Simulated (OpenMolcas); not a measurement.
# quartet NO2: a chain of runs

We compute a series of 8 runs (ROHF/cc-pVTZ, CASSCF(17,12)/cc-pVTZ, CASPT2(17,12)/cc-pVTZ, CASPT2[IPEA 0](17,12)/cc-pVTZ, SC-NEVPT2(17,12)/cc-pVTZ, PC-NEVPT2(17,12)/cc-pVTZ, MC-PDFT[tPBE](17,12)/cc-pVTZ, MC-PDFT[ftPBE](17,12)/cc-pVTZ) of quartet NO2. 

The calculation is run with OpenMolcas 26.06.

**What is known from experiment.**

Nitrogen dioxide is a bent molecule. In the gas phase, a compiled structure gives an N–O bond length of 1.188 ± 0.005 Å and an O–N–O angle of 134.10 ± 0.25° [4].

Its compiled enthalpy of formation from the elements, for the ideal gas at 0 K, is 8.59 ± 0.2 kcal/mol [1]. At 298 K, reference works give 34.23 ± 0.5 kJ/mol [2] and 7.93 kcal/mol [3]. The second of these is about 33 kJ/mol, so the two differ by roughly 1 kJ/mol, more than the uncertainty attached to the first. The molar heat capacity of the gas at constant volume is listed as 6.9 cal/(mol K) at room temperature [8].

The first adiabatic ionisation energy is 9.586 ± 0.002 eV [6] and the electron affinity 2.273 eV [7], both compiled values. The gas-phase proton affinity is tabulated as 591.0 kJ/mol [5]. For the oxygen 1s level, a compilation of gas-phase photoelectron data gives a binding energy of 541.3 eV [11].

The permanent electric dipole moment is listed as 0.316 × 10⁻¹⁸ esu cm, and the mean polarisability volume as 30.2 × 10⁻²⁵ cm³ [9].

In the near infrared, the ν₁+3ν₃ combination band of the main isotopologue, ¹⁶O¹⁴N¹⁶O, is centred at 5984.7 cm⁻¹, a value quoted from earlier work [10]. The same band of ¹⁸O¹⁴N¹⁸O was first observed at 5854 cm⁻¹, with a Fourier-transform spectrometer coupled to an optical cavity that lengthens the absorption path [10]. That measurement was made at room temperature on a gas mixture at a total pressure of 8.2 mbar, prepared by oxygen exchange between NO₂ and H₂¹⁸O [10]. Replacing both oxygen atoms thus lowers the band centre by about 131 cm⁻¹. Because of anharmonicity, both centres lie below the corresponding sums of harmonic wavenumbers.

Sources

[1] a printed reference work, on enthalpies of formation of small gas molecules
[2] a printed reference work, on thermodynamic properties of minerals and nitrogen compounds
[3] a printed reference work, on thermochemical properties of nickel, niobium and nitrogen compounds
[4] a printed reference work, on bond lengths and angles of inorganic molecules
[5] a printed reference work, on gas-phase proton affinities and ionisation energies
[6] a printed reference work, on ionisation energies of gas-phase atoms and small molecules
[7] a printed reference work, on electron affinities and ionization of atoms and molecules
[8] a printed reference work, on kinetic theory and specific heats of gases
[9] a printed reference work, on physical properties of adsorbate gases and vapors
[10] "Experimental observation of the ν1+3ν3 combination bands of 16O14N18O and 18O14N18O in the near infrared spectral region" (2024, doi:10.1016/j.heliyon.2024.e24853)
[11] a printed reference work, on core-level binding energies from photoelectron spectroscopy

This is context; the session makes no direct comparison.

### Step 1. The system as given

NO2 has 3 atoms, charge 0, and is taken as a quartet. SMILES of the parent species: `[O]N=O`. The shape is that of a PBE0-D4/def2-TZVP optimisation. That shape belongs to the parent species and isn't relaxed for this state.

Bond lengths: O1–N2 1.183 Å, N2–O3 1.183 Å. Angles: O1–N2–O3 134.8°.

### Step 2. The energy at ROHF/cc-pVTZ (run 1)

File input.xyz:

```xyz
3

O      0.209760    -1.082190     0.000620
N     -0.265470    -0.009110    -0.145890
O      0.055690     1.091300     0.145270
```

File step1.inp:

```
&GATEWAY
  BasLib=$CurrDir
  Coord=input.xyz
  Basis=cc-pVTZ
  Group=NoSym

&SEWARD

&SCF
  UHF
  Spin=4
  PrOrbitals=1 2

&RASSCF
  FileOrb=$Project.UnaOrb
  Spin=4
  Nactel=3 0 0
  Inactive=10
  Ras2=3
  OutOrbitals=Canonical
  OrbListing=Nothing
```

The basis set cc-pVTZ is read from a file made from the Basis Set Exchange's data (not shown).

Command:

```bash
$ export MOLCAS_MEM=1860
$ pymolcas step1.inp > step1.log
```

Output:

```text
--- Start Module: gateway ---
[...]
--- Stop Module: gateway /rc=_RC_ALL_IS_WELL_ ---
[...]
      Basis functions           90
[...]
--- Start Module: scf ---
[...]
       Convergence after  19 Iterations
[...]
::    Total SCF energy                               -204.0174329134
[...]
      Total spin, S                                     1.5107361343
[...]
--- Stop Module: scf /rc=_RC_ALL_IS_WELL_ ---
[...]
--- Start Module: rasscf ---
[...]
      Number of active orbitals                  3
[...]
      Spin quantum number                      1.5
[...]
      Active orbitals                            3
[...]
      Number of CSFs                             1
[...]
      Number of root(s) required                 1
[...]
      Convergence after 12 iterations
[...]
      printout of CI-coefficients larger than  0.05 for root  1
      energy=    -203.994175
      conf/sym  111     Coeff  Weight
             1  uuu   1.00000 1.00000
      Natural orbitals and occupation numbers for root  1
      sym 1:   1.000000   1.000000   1.000000
      ************************************************************************************************************************
      *                                                    Final results                                                     *
[...]
::    RASSCF root number  1 Total energy:   -203.99417522
[...]
      Total electronic charge=   23.000000
      Total            charge=   -0.000000
[...]
      Dipole Moment (debye):
      Origin of the operator (angstrom)=    0.0115    0.0004    0.0063
                   X=  1.3985E-01               Y=  4.8165E-03               Z=  7.6858E-02           Total=  1.5965E-01
      Quadrupole Moment (debye*angstrom):
[...]
--- Stop Module: rasscf /rc=_RC_ALL_IS_WELL_ ---
[...]
```

Run time: 15 s. Hardware: 1 thread of Arm Neoverse V1, shared host; peak memory 0.49 GiB.

### Step 3. The energy at CASSCF(17,12)/cc-pVTZ (run 2)

input.xyz is that of step 2.

File step2.inp:

```
&gateway
baslib=$CurrDir
coord=input.xyz
basis=cc-pVTZ
group=NoSym
&seward
&rasscf
fileorb=$CurrDir/step1.RasOrb
spin=4
nactel=17 0 0
inactive=3
ras2=12
orblisting=Nothing
orbappear=Compact
```

The basis set cc-pVTZ is read from a file made from the Basis Set Exchange's data (not shown).

Command:

```bash
$ export MOLCAS_MEM=1860
$ pymolcas step2.inp > step2.log
```

Output:

```text
--- Start Module: gateway ---
[...]
--- Stop Module: gateway /rc=_RC_ALL_IS_WELL_ ---
--- Start Module: seward ---
[...]
      Basis functions           90
--- Stop Module: seward /rc=_RC_ALL_IS_WELL_ ---
[...]
--- Start Module: rasscf ---
[...]
      Number of active orbitals                 12
[...]
      Spin quantum number                      1.5
[...]
      Active orbitals                           12
[...]
      Number of CSFs                         41184
[...]
      Number of root(s) required                 1
[...]
 ###    WARNING: Large orbital rotation.                                     ###
 ###############################################################################
      Molecular orbital  14 of symmetry 1 MO space 2  weight is    0.428649
[...]
 ###    WARNING: Large orbital rotation.                                     ###
 ###############################################################################
      Molecular orbital  15 of symmetry 1 MO space 2  weight is    0.357142
[...]
      Convergence after 10 iterations
[...]
      printout of CI-coefficients larger than  0.05 for root  1
      energy=    -204.106841
      conf/sym  111111111111     Coeff  Weight
             1  2222222uuu00   0.96596 0.93309
            89  22222uu2u200  -0.12288 0.01510
            95  22222u2duuu0  -0.05556 0.00309
          3195  2222uu2u2200   0.06055 0.00367
      Natural orbitals and occupation numbers for root  1
      sym 1:   1.998119   1.998297   1.986601   1.972095   1.988685   1.955229   1.978040   1.023941   1.009702   1.031244
               0.035524   0.022523
[...]
::    RASSCF root number  1 Total energy:   -204.10684062
[...]
      Total electronic charge=   23.000000
      Total            charge=   -0.000000
[...]
      Dipole Moment (debye):
      Origin of the operator (angstrom)=    0.0115    0.0004    0.0063
                   X= -3.5173E-02               Y= -1.1972E-03               Z= -1.9329E-02           Total=  4.0152E-02
      Quadrupole Moment (debye*angstrom):
[...]
--- Stop Module: rasscf /rc=_RC_ALL_IS_WELL_ ---
[...]
```

Wall time 28 s (1 thread of Arm Neoverse V1, shared host); peak memory 0.49 GiB.

### Step 4. A single-point energy at CASPT2(17,12)/cc-pVTZ (run 3)

input.xyz is that of step 3.

File step3.input:

```
&GATEWAY
  BASLIB=$CurrDir
  COORD=input.xyz
  BASIS=cc-pVTZ
  GROUP=NoSym

&SEWARD

&RASSCF
  FILEORB=$CurrDir/step2.RasOrb
  SPIN=4
  NACTEL=17 0 0
  INACTIVE=3
  RAS2=12
  ORBLISTING=Nothing
  ORBAPPEAR=Compact

&CASPT2
  IPEA=0.25
  IMAGINARY=0.1
  FROZEN=3
```

The basis set cc-pVTZ is read from a file made from the Basis Set Exchange's data (not shown).

Command:

```bash
$ export MOLCAS_MEM=1860
$ pymolcas step3.input > step3.log
```

Output:

```text
--- Start Module: gateway ---
[...]
--- Stop Module: gateway /rc=_RC_ALL_IS_WELL_ ---
[...]
      Basis functions           90
[...]
--- Start Module: rasscf ---
[...]
      Number of active orbitals                 12
[...]
      Spin quantum number                      1.5
[...]
      Active orbitals                           12
[...]
      Number of CSFs                         41184
[...]
      Number of root(s) required                 1
[...]
      Convergence after  6 iterations
[...]
      printout of CI-coefficients larger than  0.05 for root  1
      energy=    -204.106841
      conf/sym  111111111111     Coeff  Weight
             1  2222222uuu00  -0.96596 0.93309
            89  22222uu2u200   0.12288 0.01510
            95  22222u2duuu0   0.05556 0.00309
          3195  2222uu2u2200  -0.06055 0.00367
      Natural orbitals and occupation numbers for root  1
      sym 1:   1.998119   1.998297   1.986601   1.972095   1.988686   1.955229   1.978040   1.023940   1.009702   1.031245
               0.035524   0.022522
[...]
::    RASSCF root number  1 Total energy:   -204.10684062
[...]
      Total electronic charge=   23.000000
      Total            charge=   -0.000000
[...]
      Dipole Moment (debye):
      Origin of the operator (angstrom)=    0.0115    0.0004    0.0063
                   X= -3.5088E-02               Y= -1.1943E-03               Z= -1.9282E-02           Total=  4.0055E-02
      Quadrupole Moment (debye*angstrom):
[...]
--- Stop Module: rasscf /rc=_RC_ALL_IS_WELL_ ---
[...]
--- Start Module: caspt2 ---
[...]
 ###    WARNING: User changed nr of frozen orbitals.                         ###
 ###############################################################################
[...]
      E2 (Variational):          -0.4912053658
      Total energy:            -204.5980459875
[...]
      Reference weight:           0.90110
[...]
::    CASPT2 Root  1     Total energy:   -204.59804599
[...]
--- Stop Module: caspt2 /rc=_RC_ALL_IS_WELL_ ---
[...]
```

Wall time 52 s (1 thread of Arm Neoverse V1, shared host); peak memory 0.49 GiB.

Runs 4 to 7 aren't shown in full; the table further down has their settings and results.

### Step 5. The energy at MC-PDFT[ftPBE](17,12)/cc-pVTZ (run 8)

input.xyz is that of step 4.

File step8.input:

```
* NO2 MC-PDFT

&gateway
  baslib=$CurrDir
  coord=input.xyz
  basis=cc-pVTZ
  group=NoSym

&seward

&rasscf
  fileorb=$CurrDir/step2.RasOrb
  spin=4
  nactel=17 0 0
  inactive=3
  ras2=12
  orblisting=Nothing
  orbappear=Compact

&mcpdft
  ksdft=FT:PBE
```

The basis set cc-pVTZ is read from a file made from the Basis Set Exchange's data (not shown).

Command:

```bash
$ export MOLCAS_MEM=1860
$ pymolcas step8.input > step8.log
```

Output:

```text
--- Start Module: gateway ---
[...]
--- Stop Module: gateway /rc=_RC_ALL_IS_WELL_ ---
[...]
      Basis functions           90
[...]
--- Start Module: rasscf ---
[...]
      Number of active orbitals                 12
[...]
      Spin quantum number                      1.5
[...]
      Active orbitals                           12
[...]
      Number of CSFs                         41184
[...]
      Number of root(s) required                 1
[...]
      Convergence after  6 iterations
[...]
      printout of CI-coefficients larger than  0.05 for root  1
      energy=    -204.106841
      conf/sym  111111111111     Coeff  Weight
             1  2222222uuu00  -0.96596 0.93309
            89  22222uu2u200   0.12288 0.01510
            95  22222u2duuu0   0.05556 0.00309
          3195  2222uu2u2200  -0.06055 0.00367
      Natural orbitals and occupation numbers for root  1
      sym 1:   1.998119   1.998297   1.986601   1.972095   1.988686   1.955229   1.978040   1.023940   1.009702   1.031245
               0.035524   0.022522
[...]
::    RASSCF root number  1 Total energy:   -204.10684062
[...]
      Total electronic charge=   23.000000
      Total            charge=   -0.000000
[...]
      Dipole Moment (debye):
      Origin of the operator (angstrom)=    0.0115    0.0004    0.0063
                   X= -3.5088E-02               Y= -1.1943E-03               Z= -1.9282E-02           Total=  4.0055E-02
      Quadrupole Moment (debye*angstrom):
[...]
--- Stop Module: rasscf /rc=_RC_ALL_IS_WELL_ ---
[...]
--- Start Module: mcpdft ---
[...]
 ###    WARNING: Deprecation warning: KSDF should be replaced                ###
 ###    with FUNC keyword                                                    ###
 ###############################################################################
[...]
::    MCPDFT root number  1 Total energy:   -204.77253004
--- Stop Module: mcpdft /rc=_RC_ALL_IS_WELL_ ---
[...]
```

Wall time 21 s (1 thread of Arm Neoverse V1, shared host); peak memory 0.49 GiB.

### Step 6. The series

```
run                          level   active rule  inactive  energy (Eh)  dipole moment (D) of the reference  wall time
  1                   ROHF/cc-pVTZ             –         –  -203.994175                                0.16       15 s
  2          CASSCF(17,12)/cc-pVTZ  full valence         3  -204.106841                                0.04       28 s
  3          CASPT2(17,12)/cc-pVTZ  full valence         3  -204.598046                                0.04       52 s
  4  CASPT2[IPEA 0](17,12)/cc-pVTZ  full valence         3  -204.607343                                0.04       50 s
  5       SC-NEVPT2(17,12)/cc-pVTZ  full valence         3  -204.552701                                0.04       78 s
  6       PC-NEVPT2(17,12)/cc-pVTZ  full valence         3  -204.563354                                0.04       84 s
  7   MC-PDFT[tPBE](17,12)/cc-pVTZ  full valence         3  -204.714125                                0.04       20 s
  8  MC-PDFT[ftPBE](17,12)/cc-pVTZ  full valence         3  -204.772530                                0.04       21 s
```

### Step 7. What came out

```
                                                            quantity          value
                  run 8, MC-PDFT[ftPBE](17,12)/cc-pVTZ: total energy  -204.77253 Eh
run 8, MC-PDFT[ftPBE](17,12)/cc-pVTZ: dipole moment (CASSCF density)         0.04 D
```

**Reading.** Below the ROHF energy at the same shape and in the same basis (cc-pVTZ): CASSCF(17,12) -112.7 mEh; CASPT2(17,12) -603.9 mEh; CASPT2[IPEA 0](17,12) -613.2 mEh; SC-NEVPT2(17,12) -558.5 mEh; PC-NEVPT2(17,12) -569.2 mEh. Active-space methods hold only the correlation inside their space unless a perturbation or CI step follows. All runs together took 5.8 min, the longest 84 s.
